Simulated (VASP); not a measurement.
# CdSe (Cadmoselite) (P6_3mc) in VASP: a series of runs, part 2 of 2

VASP 6.6.1.

## (3) Relaxation of cell and atoms, PBEsol

This run uses another cell than the first one, of 28.06 Å³/atom, 0.997 times its volume.

Input file INCAR:

```
SYSTEM = CdSe
ALGO     = Normal         ! electronic algorithm
EDIFF    = 1E-6           ! SCF threshold, eV
EDIFFG   = -0.01          ! ionic threshold
ENCUT    = 600            ! plane-wave cutoff, eV
GGA      = PS             ! functional
IBRION   = 2              ! ionic algorithm
ISIF     = 3              ! what is computed and relaxed
ISMEAR   = -1             ! smearing method
LASPH    = .True.         ! aspherical terms in the spheres
LCHARG   = .False.        ! write CHGCAR
LREAL    = .False.        ! projectors in reciprocal space
LWAVE    = .False.        ! write WAVECAR
NELM     = 80             ! most SCF steps
NSW      = 80             ! ionic steps
PREC     = Accurate       ! precision mode
SIGMA    = 0.05           ! smearing width, eV
```

Input file KPOINTS:

```
k-points
0
Gamma
  7 7 4
  0 0 0
```

Input file POSCAR:

```
CdSe
1.0
    4.2985000000      0.0000000000      0.0000000000
   -2.1492500000      3.7226101982      0.0000000000
    0.0000000000      0.0000000000      7.0152000000
Cd Se
2 2
Direct
    0.6666666667      0.3333333333      0.0000000000
    0.3333333333      0.6666666667      0.5000000000
    0.6666666667      0.3333333333      0.3750000000
    0.3333333333      0.6666666667      0.8750000000
```

Potentials or basis: VASP PAW PBE potentials, release 64 (Cd, Se).

Run with:

```
$ cat potpaw_PBE.64/Cd/POTCAR potpaw_PBE.64/Se/POTCAR > POTCAR
$ mpirun -np 1 vasp_std > vasp.out
```

OUTCAR:

```text
SYSTEM = CdSe
   EDIFF = 1E-6
   EDIFFG = -0.01
   ENCUT = 600
   GGA = PS
   IBRION = 2
   ISIF = 3
   ISMEAR = -1
   LASPH = .True.
   LREAL = .False.
   NELM = 80
   NSW = 80
   PREC = Accurate

 ion  position               nearest neighbor table
   1  0.667  0.333  0.000-   3 2.63   4 2.63   4 2.63   4 2.63
   2  0.333  0.667  0.500-   4 2.63   3 2.63   3 2.63   3 2.63
   3  0.667  0.333  0.375-   1 2.63   2 2.63   2 2.63   2 2.63
   4  0.333  0.667  0.875-   2 2.63   1 2.63   1 2.63   1 2.63

  LATTYP: Found a hexagonal cell.
 ALAT       =     4.2985000000
 C/A-ratio  =     1.6320111667

  Lattice vectors:

 A1 = (   4.2985000000,   0.0000000000,   0.0000000000)
 A2 = (  -2.1492500000,   3.7226101982,   0.0000000000)
 A3 = (   0.0000000000,   0.0000000000,   7.0152000000)

Analysis of symmetry for initial positions (statically):
=====================================================================
 Subroutine PRICEL returns:
 Original cell was already a primitive cell.

 Routine SETGRP: Setting up the symmetry group for a
 hexagonal supercell.

 Subroutine GETGRP returns: Found 12 space group operations
 (whereof  6 operations were pure point group operations)
 out of a pool of 24 trial point group operations.

The static configuration has the point symmetry C_3v.
 The point group associated with its full space group is C_6v.

Analysis of symmetry for dynamics (positions and initial velocities):
=====================================================================
 Subroutine PRICEL returns:
 Original cell was already a primitive cell.

 Routine SETGRP: Setting up the symmetry group for a
 hexagonal supercell.

 Subroutine GETGRP returns: Found 12 space group operations
 (whereof  6 operations were pure point group operations)
 out of a pool of 24 trial point group operations.

The dynamic configuration has the point symmetry C_3v.
 The point group associated with its full space group is C_6v.

 Subroutine INISYM returns: Found 12 space group operations
 (whereof  6 operations are pure point group operations),
 and found     1 'primitive' translations

----------------------------------------------------------------------------------------

                                     Primitive cell

  volume of cell :     112.2547

  direct lattice vectors                    reciprocal lattice vectors
     4.298500000  0.000000000  0.000000000     0.232639293  0.134314358  0.000000000
    -2.149250000  3.722610198  0.000000000     0.000000000  0.268628717  0.000000000
     0.000000000  0.000000000  7.015200000     0.000000000  0.000000000  0.142547611

  length of vectors
     4.298500000  4.298500000  7.015200000     0.268628717  0.268628717  0.142547611

  position of ions in fractional coordinates (direct lattice)
     0.666666667  0.333333333  0.000000000
     0.333333333  0.666666667  0.500000000
     0.666666667  0.333333333  0.375000000
     0.333333333  0.666666667  0.875000000

  ion indices of the primitive-cell ions
   primitive index   ion index
                 1           1
                 2           2
                 3           3
                 4           4

----------------------------------------------------------------------------------------

 KPOINTS: k-points

Automatic generation of k-mesh.
 Grid dimensions read from file:
 generate k-points for:    7    7    4

 Generating k-lattice:

  Cartesian coordinates                     Fractional coordinates (reciprocal lattice)
     0.033234185  0.019187765  0.000000000     0.142857143  0.000000000  0.000000000
     0.000000000  0.038375531  0.000000000     0.000000000  0.142857143  0.000000000
     0.000000000  0.000000000  0.035636903     0.000000000  0.000000000  0.250000000

  Length of vectors
     0.038375531  0.038375531  0.035636903

  Shift w.r.t. Gamma in fractional coordinates (k-lattice)
     0.000000000  0.000000000  0.000000000

 Subroutine IBZKPT returns following result:
 ===========================================

 Found     24 irreducible k-points:

 Following reciprocal coordinates:
            Coordinates               Weight
  0.000000  0.000000  0.000000      1.000000
  0.142857 -0.000000  0.000000      6.000000
  0.285714 -0.000000  0.000000      6.000000
  0.428571  0.000000  0.000000      6.000000
  0.142857  0.142857  0.000000      6.000000
  0.285714  0.142857  0.000000     12.000000
[... 16 lines left out ...]
  0.428571  0.142857  0.500000      6.000000
  0.285714  0.285714  0.500000      6.000000
   k-points           NKPTS =     24   k-points in BZ     NKDIM =     24   number of bands    NBANDS=     22
   number of dos      NEDOS =    301   number of ions     NIONS =      4
   total plane-waves  NPLWV =  72576
   dimension x,y,z NGX =    36 NGY =   36 NGZ =   56
   dimension x,y,z NGXF=    72 NGYF=   72 NGZF=  112
   ions per type =               2   2
   NGX,Y,Z   is equivalent  to a cutoff of  13.92, 13.92, 13.27 a.u.
   NGXF,Y,Z  is equivalent  to a cutoff of  27.85, 27.85, 26.54 a.u.
 SYSTEM =  CdSe
   PREC   = accura    normal or accurate (medium, high low for compatibility)
   ISTART =      0    job   : 0-new  1-cont  2-samecut
   ICHARG =      2    charge: 1-file 2-atom 10-const
   ISPIN  =      1    spin polarized calculation?
   LNONCOLLINEAR =      F non collinear calculations
   LSORBIT =      F    spin-orbit coupling
   LASPH  =      T    aspherical Exc in radial PAW
   ENCUT  =  600.0 eV  44.10 Ry    6.64 a.u.   8.59  8.59 14.01*2*pi/ulx,y,z
   NELM   =     80;   NELMIN=  2; NELMDL= -5     # of ELM steps
   EDIFF  = 0.1E-05   stopping-criterion for ELM
   LREAL  =      F    real-space projection
   EDIFFG = -.1E-01   stopping-criterion for IOM
   NSW    =     80    number of steps for IOM
   IBRION =      2    ionic relax: 0-MD 1-quasi-New 2-CG
   NFREE  =      1    steps in history (QN), initial steepest desc. (CG)
   ISIF   =      3    stress and relaxation
   ISYM   =      2    0-nonsym 1-usesym 2-fastsym
   POTIM  = 0.5000    time-step for ionic-motion
   TEBEG  =    0.0;   TEEND  =   0.0 temperature during run
   PSTRESS=    0.0 pullay stress
   NELECT =      36.0000    total number of electrons
   NUPDOWN=      -1.0000    fix difference up-down
   EMIN   =  10.00;   EMAX   =-10.00  energy-range for DOS
   EFERMI =   0.00;   METHOD = LEGACY
   ISMEAR =    -1;   SIGMA  =   0.05  broadening in eV -4-tet -1-fermi 0-gaus
   EFERMI_NEDOS =   21; number of points for ismear=-14 and -15
   IALGO  =     38    algorithm
   IMIX   =      4    mixing-type and parameters
     AMIX     =   0.40;   BMIX     =  1.00
     AMIX_MAG =   1.60;   BMIX_MAG =  1.00
  volume/ion in A,a.u.               =      28.06       189.38
  Fermi-wavevector in a.u.,A,eV,Ry     =   1.120575  2.117579 17.084668  1.255688
  Thomas-Fermi vector in A             =   2.257222
   LORBIT       =      0    0 simple, 1 ext, 2 COOP (PROOUT), +10 PAW based schemes
   GGA     = PS    functional components
   LHFCALC =     F    Hartree Fock is set to
   AEXX    =    0.0000 exact exchange contribution
   IVDW    =     0    specifies the selected vdW correction
   LEPSILON=     F    determine dielectric tensor
   LRPA    =     F    only Hartree local field effects (RPA)
 conjugate gradient relaxation of ions
 non-spin polarized calculation
  energy-cutoff  :      600.00
  volume of cell :      112.25
 maximum number of plane-waves:      3791
 NGX is ok and might be reduce to    36
   NGX = 17   NGY = 17   NGZ = 29

--------------------------------------- Ionic step        1  -------------------------------------------

 number of electron      35.9999991 magnetization

 Free energy of the ion-electron system (eV)
  ---------------------------------------------------
  ext. energy  EPLUGINS =         0.00000000
  ---------------------------------------------------
  free energy    TOTEN  =       -12.34902150 eV

  energy without entropy =      -12.34896741  energy(sigma->0) =      -12.34899446

------------------------ aborting loop because EDIFF is reached ----------------------------------------

  FORCE on cell =-STRESS in cart. coord.  units (eV):
  Direction    XX          YY          ZZ          XY          YZ          ZX
  --------------------------------------------------------------------------------------
  -------------------------------------------------------------------------------------
  Total        0.2593441      0.2593441      0.3704401      0.0000000      0.0000000      0.0000000
  in kB        3.7015395      3.7015395      5.2871791      0.0000000      0.0000000      0.0000000
  external PRESSURE =       4.2300861 kB  Pullay stress =       0.0000000 kB
[... 61 lines left out ...]
  energy  without entropy=      -12.3501128147  energy(sigma->0) =      -12.35014595

--------------------------------------- Ionic step        3  -------------------------------------------

 number of electron      35.9999990 magnetization

 Free energy of the ion-electron system (eV)
  ---------------------------------------------------
  ext. energy  EPLUGINS =         0.00000000
  ---------------------------------------------------
  free energy    TOTEN  =       -12.35030481 eV

  energy without entropy =      -12.35024167  energy(sigma->0) =      -12.35027324

 E-fermi :   1.0650     XC(G=0):  -9.0644

 val. band max:        0.7737808251   @ k =   0.0000   0.0000   0.0000
 cond. band min:       1.2988270024   @ k =   0.0000   0.0000   0.0000
 fundamental gap:      0.5250461773
 Fermi energy:         1.0650404284

 k-point     1 :       0.0000    0.0000    0.0000
  band No.  band energies     occupation
      1     -11.8268      2.00000
      2     -11.4470      2.00000
      3      -7.1189      2.00000
      4      -7.1096      2.00000
      5      -7.1096      2.00000
      6      -7.0417      2.00000
[... 620 lines left out ...]
  FREE ENERGIE OF THE ION-ELECTRON SYSTEM (eV)
  ---------------------------------------------------
  free  energy   TOTEN  =       -12.3503048128 eV

  energy  without entropy=      -12.3502416738  energy(sigma->0) =      -12.35027324

 reached required accuracy - stopping structural energy minimisation
```

Wall time 1.8 min (1 thread of Intel Xeon Platinum 8259CL at 2.50GHz (Skylake/Cascade Lake), shared host); peak memory 0.3 GiB.

Results:

```
Free energy                            : -12.3503 eV
Relaxed volume                         : 28.29 Å³/atom
Relaxed cell                           : a = 4.309 Å, b = 4.309 Å, c = 7.039 Å, α = 90.00°, β = 90.00°, γ = 120.00°
Space group after relaxing (to 0.05 Å) : P6_3mc (No. 186)
Energy gained by relaxing              : 0.3 meV/atom
Ionic steps                            : 3
Pressure after relaxing                : 0.0 GPa
Largest force after relaxing           : 0.008 eV/Å
Band gap on the k mesh                 : 0.53 eV, direct
```

Forces in eV/Å, atoms in the order of the input:
```
Cd   0.000  0.000 -0.008
Cd   0.000  0.000 -0.008
Se   0.000  0.000  0.008
Se   0.000  0.000  0.008
```

The path:
| step | energy change (eV) | largest force (eV/Å) | pressure (GPa) | volume (Å³) |
| --- | --- | --- | --- | --- |
| 1 | 0.0000 | 0.0228 | 0.42 | 112.25 |
| 2 | -0.0012 | 0.0033 | -0.14 | 113.46 |
| 3 | -0.0013 | 0.0079 | -0.01 | 113.17 |

Final structure:
```cif
data_structure
_symmetry_space_group_name_H-M 'P 1'
_symmetry_Int_Tables_number 1
_cell_length_a 4.3087
_cell_length_b 4.3087
_cell_length_c 7.0390
_cell_angle_alpha 90.000
_cell_angle_beta 90.000
_cell_angle_gamma 120.000
_cell_volume 113.17
loop_
_atom_site_label
_atom_site_type_symbol
_atom_site_fract_x
_atom_site_fract_y
_atom_site_fract_z
_atom_site_occupancy
Cd1 Cd 0.66667 0.33333 0.99988 1
Cd2 Cd 0.33333 0.66667 0.49988 1
Se1 Se 0.66667 0.33333 0.37512 1
Se2 Se 0.33333 0.66667 0.87512 1
```

Levels at points of the mesh, in eV from the valence-band top:
| k point | band 15 | band 16 | band 17 | band 18 | band 19 | band 20 | band 21 | band 22 |
| --- | --- | --- | --- | --- | --- | --- | --- | --- |
| (0.00, 0.00, 0.00) | -0.77 | -0.06 | 0.00 | 0.00 | 0.52 | 2.10 | 5.78 | 5.78 |
| (0.00, 0.00, 0.50) | -0.40 | -0.40 | -0.40 | -0.40 | 2.27 | 2.27 | 5.73 | 5.73 |

Caveat: the PAW data sets were made with another functional, which shifts forces and pressure a little.

## (4) Against experiment

Step 2. Measured gap of CdSe: 1.841 eV (2 K; a printed reference work, data compilation). This calculation gives 0.54 eV (-1.30 eV). So large a miss can be the level of theory's own, or it may mean another phase, state or a wrong row. Spin-orbit coupling on Cd, Se is left out. The value is that of PBEsol, without temperature or zero-point motion. Semilocal functionals fall short of measured gaps as a rule.
